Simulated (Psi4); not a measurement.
# M06-2X/cc-pVTZ (density fitting with cc-pvdz-jkfit, sweep point 2) run of CH3F (fluoromethane)

Aim: the vertical electron affinity of CH3F (fluoromethane) at M06-2X/cc-pVTZ (density fitting with cc-pvdz-jkfit, sweep point 2), from 2 runs. 

Program for the calculation: Psi4 1.11.

5 further runs of the same task are left out: 3 that didn't finish, 2 set aside as unsound or not needed.

**Experimental background.**

The species is fluoromethane, a symmetric top of C₃ᵥ symmetry, and most of the values are compiled ones from reference works. The compiled geometry has a C–F bond of 1.383 Å, a C–H bond of 1.100 Å and an H–C–H angle of 110.6° [6]; a rounded C–F length of 139 pm is also tabulated [10]. Hard X-ray diffraction on the fluid near and above its critical point gave a C–F distance of 1.416 ± 0.008 Å, independent of density [9]. This distance, called an equilibrium one in the source, comes from a Debye-equation fit with a separate displacement parameter [9]. It exceeds the compiled 1.383 Å by 0.033 Å, about four times its stated uncertainty, and is unusually long for this molecule, so it is a poor reference for the free-molecule geometry. The rotational constant B, perpendicular to the symmetry axis, is 25536.12 MHz [8]. An older microwave value of 0.851204 cm⁻¹ [7] is about 0.07% lower on conversion; the former is preferred because it matches the well-established ground-state constant.

The C–F stretch ν₃ of the isolated monomer lies at 1048.6 cm⁻¹ in the infrared [13]. An older compiled value puts the CH₃ deformation ν₂ at 1468 cm⁻¹ [14], but this figure is closer to the degenerate deformation ν₅, which lies slightly above ν₂, so the assignment is doubtful. The electric dipole moment is given as 6.19 × 10⁻³⁰ C m [1], 1.85 D [2] and 1.858 D [3], which agree to within 0.01 D. The mean static polarisability, from the dielectric constant, is 3.30 × 10⁻⁴⁰ C² m² J⁻¹ [1].

Photoelectron spectroscopy gives an adiabatic ionisation energy of 12.54 eV and a vertical one of 13.05 eV for the 2e orbital [4]; another compilation has 12.47 eV for the first ionisation energy [5]. The vertical value is the one to set beside a calculation at the fixed geometry of the neutral molecule. Core-level binding energies from X-ray photoelectron spectroscopy are 293.6 ± 0.2 eV for C 1s and 692.4 ± 0.2 eV for F 1s [11]. The proton affinity is 598.9 kJ/mol [12], and the C–F bond strength, for dissociation into CH₃ and F, is 460 kJ/mol [10]. Relative to a static calculation, anharmonicity lowers the C–F stretch by roughly 20–30 cm⁻¹, zero-point energy lowers the bond strength by roughly 25 kJ/mol, and the dielectric polarisability includes a positive vibrational part beyond the electronic one.

The compiled ¹H NMR shifts of the methyl protons are 4.26 ppm [18], 4.3 ppm [17] and 4.5 ppm [16], and the geminal ²J(H–H) coupling is −9.6 Hz [15]; these are suited only to coarse comparison.

Sources

[1] a printed reference work, on molecular polarisabilities and hyperpolarisabilities of small molecules
[2] a printed reference work, on gas-phase electric dipole moments of small molecules
[3] a printed reference work, on permittivity and dipole moments of gases
[4] a printed reference work, on ionization energies of small gas-phase molecules
[5] a printed reference work, on gas-phase proton affinities and ionisation energies
[6] a printed reference work, on calculated and experimental geometries of small molecules
[7] a printed reference work, on microwave rotational spectroscopy of symmetric top molecules
[8] a printed reference work, on rotational energy levels of symmetric rotor molecules
[9] "The structure of fluid trifluoromethane and methylfluoride" (2000, arXiv:cond-mat/0006157)
[10] a printed reference work, on naming, properties and preparation of alkyl halides
[11] a printed reference work, on core-level binding energies of small gas molecules
[12] a printed reference work, on gas-phase proton affinities of small molecules
[13] a printed reference work, on infrared predissociation spectroscopy of size-selected molecular clusters
[14] a printed reference work, on photoelectron spectra of fluoromethanes and halogenated ethane
[15] a printed reference work, on geminal proton coupling constants in NMR spectroscopy
[16] a printed reference work, on proton NMR chemical shifts of organic groups
[17] a printed reference work, on proton NMR shifts, units and azeotrope tables
[18] a printed reference work, on proton NMR chemical shifts and substituent effects

The runs below aren't set against these values.

## (1) Starting point

CH3F: 5 atoms, total charge 0, spin state singlet. SMILES: `CF`. The shape is that of a PBE0-D4/def2-TZVP optimisation.

Bond lengths: C1–F2 1.376 Å, C1–H3 1.092 Å, C1–H4 1.092 Å, C1–H5 1.092 Å. Angles: F2–C1–H3 109.1°, F2–C1–H4 109.1°, F2–C1–H5 109.1°, H3–C1–H4 109.9°, H3–C1–H5 109.9°, H4–C1–H5 109.9°.

## (2) A single-point energy at M06-2X/cc-pVTZ (density fitting with cc-pvdz-jkfit, sweep point 2)

The input, calc.inp:

```
memory 1600 MB

molecule geom {
  0 1
  C     -0.09580911     0.06217199     0.01473986
  F      2.06754935    -1.34265041    -0.31860782
  H     -1.73609139    -1.18466931    -0.10960412
  H     -0.19804330     1.50422200    -1.45886857
  H     -0.03741658     0.96092573     1.87215167
  units bohr
  symmetry c1
}

set globals {
  basis                cc-pVTZ
  reference            rks
  puream               true
  scf_type             df
  dft_radial_points    99
  dft_spherical_points 590
  df_basis_scf         cc-pvdz-jkfit
}

e, wfn = energy("m06-2x", return_wfn=True)
```

Launch:

```bash
$ psi4 calc.inp calc.out -n 1
```

calc.out:

```text
[...]
  Running in c1 symmetry.
[...]
  Nuclear repulsion =   37.451250130287569
[...]
  Multiplicity = 1
[...]
  Nalpha       = 9
  Nbeta        = 9
[...]
    Number of basis functions: 102
[...]
   @DF-RKS iter   1:  -139.67563061705280   -4.11271e-01   3.74470e-03 ADIIS/DIIS
[...]
   @DF-RKS iter   7:  -139.73880625427458   -3.87921e-08   2.04314e-07 DIIS
[...]
    Orbital Energies [Eh]
    ---------------------
    Doubly Occupied:
       1A    -25.220463     2A    -10.608578     3A     -1.335021
       4A     -0.798114     5A     -0.571867     6A     -0.571852
       7A     -0.568505     8A     -0.424968     9A     -0.424950
[...]
  @DF-RKS Final Energy:  -139.73880625427458
   => Energetics <=
    Nuclear Repulsion Energy =             37.4512501302875691
    One-Electron Energy =                -266.6154681321305588
    Two-Electron Energy =                  97.5762543646656866
    DFT Exchange-Correlation Energy =      -8.1508426170972843
    Empirical Dispersion Energy =           0.0000000000000000
    VV10 Nonlocal Energy =                  0.0000000000000000
    Total Energy =                       -139.7388062542745786
[...]
 Multipole Moments:
 ------------------------------------------------------------------------------------
     Multipole            Electronic (a.u.)      Nuclear  (a.u.)        Total (a.u.)
 ------------------------------------------------------------------------------------
 L = 1.  Multiply by 2.5417464519 to convert [e a0] to [Debye]
 Dipole X            :          2.4630741           -3.0609235           -0.5978495
 Dipole Y            :         -1.5996346            1.9878344            0.3881998
 Dipole Z            :         -0.3795029            0.4716312            0.0921283
 Magnitude           :                                                    0.7187563
[...]
```

It took 14 s on 1 thread of Intel Xeon 6975P-C (Granite Rapids), shared host; peak memory 1.2 GiB.

## (3) The doublet anion at the same level

The input, calc.inp:

```
memory 1.6 GB

molecule system {
  -1 2
  C     -0.09580911     0.06217199     0.01473986
  F      2.06754935    -1.34265041    -0.31860782
  H     -1.73609139    -1.18466931    -0.10960412
  H     -0.19804330     1.50422200    -1.45886857
  H     -0.03741658     0.96092573     1.87215167
  units au
  symmetry c1
}

set globals {
  basis cc-pVTZ
  reference uks
  puream true
  scf_type df
  dft_radial_points 99
  dft_spherical_points 590
  df_basis_scf cc-pvdz-jkfit
  maxiter 100
}

e_tot = energy('m06-2x')
print_variables()
```

Launch:

```bash
$ psi4 calc.inp calc.out -n 1
```

calc.out:

```text
[...]
  Running in c1 symmetry.
[...]
  Nuclear repulsion =   37.451250130287569
[...]
  Multiplicity = 2
[...]
  Nalpha       = 10
  Nbeta        = 9
[...]
    Number of basis functions: 102
[...]
   @DF-UKS iter   1:  -139.31610438480078   -5.17447e-02   6.82988e-03 ADIIS/DIIS
[...]
   @DF-UKS iter  11:  -139.62706059990759   -2.91670e-08   4.66118e-07 DIIS
[...]
   @S^2 Observed:                7.506184653E-01
[...]
    Orbital Energies [Eh]
    ---------------------
    Alpha Occupied:
       1A    -25.018037     2A    -10.370910     3A     -1.132843
       4A     -0.579426     5A     -0.361414     6A     -0.360530
       7A     -0.360519     8A     -0.206957     9A     -0.206937
      10A      0.144869
    Alpha Virtual:
      11A      0.303022    12A      0.303024    13A      0.322733
      14A      0.457981    15A      0.457984    16A      0.586411
      17A      0.667489    18A      0.667520    19A      0.667906
      20A      0.699308    21A      0.811904    22A      0.811915
      23A      0.900532    24A      1.081245    25A      1.081249
[...]
  @DF-UKS Final Energy:  -139.62706059990759
   => Energetics <=
    Nuclear Repulsion Energy =             37.4512501302875691
    One-Electron Energy =                -270.3466590594940726
    Two-Electron Energy =                 101.5068527567191410
    DFT Exchange-Correlation Energy =      -8.2385044274202297
    Empirical Dispersion Energy =           0.0000000000000000
    VV10 Nonlocal Energy =                  0.0000000000000000
    Total Energy =                       -139.6270605999075940
[...]
 Multipole Moments:
 ------------------------------------------------------------------------------------
     Multipole            Electronic (a.u.)      Nuclear  (a.u.)        Total (a.u.)
 ------------------------------------------------------------------------------------
 L = 1.  Multiply by 2.5417464519 to convert [e a0] to [Debye]
 Dipole X            :          4.2453478           -3.0609235            1.1844243
 Dipole Y            :         -2.7571261            1.9878344           -0.7692917
 Dipole Z            :         -0.6541525            0.4716312           -0.1825213
 Magnitude           :                                                    1.4240733
[...]
```

It took 29 s on 1 thread of Intel Xeon 6975P-C (Granite Rapids), shared host; peak memory 1.2 GiB.

## (4) What came out

At M06-2X/cc-pVTZ (density fitting with cc-pvdz-jkfit, sweep point 2):

| quantity | value |
| --- | --- |
| singlet CH3F: total energy | -139.73881 Eh |
| singlet CH3F: dipole moment | 1.83 D |
| singlet CH3F: HOMO energy | -11.56 eV |
| singlet CH3F: LUMO energy | 2.10 eV |
| singlet CH3F: HOMO–LUMO gap | 13.67 eV |
| doublet anion: total energy | -139.62706 Eh |
| doublet anion: HOMO energy (highest over α and β) | 3.94 eV |
| doublet anion: LUMO energy (lowest over α and β) | 5.18 eV |
| doublet anion: ⟨S²⟩ | 0.751 |
| vertical electron affinity (to the doublet anion) | -3.041 eV |

In words: The anion lies 3.04 eV (70 kcal/mol) above the neutral: the electron isn't bound at this level, and such a value depends on the basis. Without diffuse functions anions come out too high. The HOMO (doublet anion) lies at positive energy, 3.94 eV; only total energies tell whether the electron is bound.
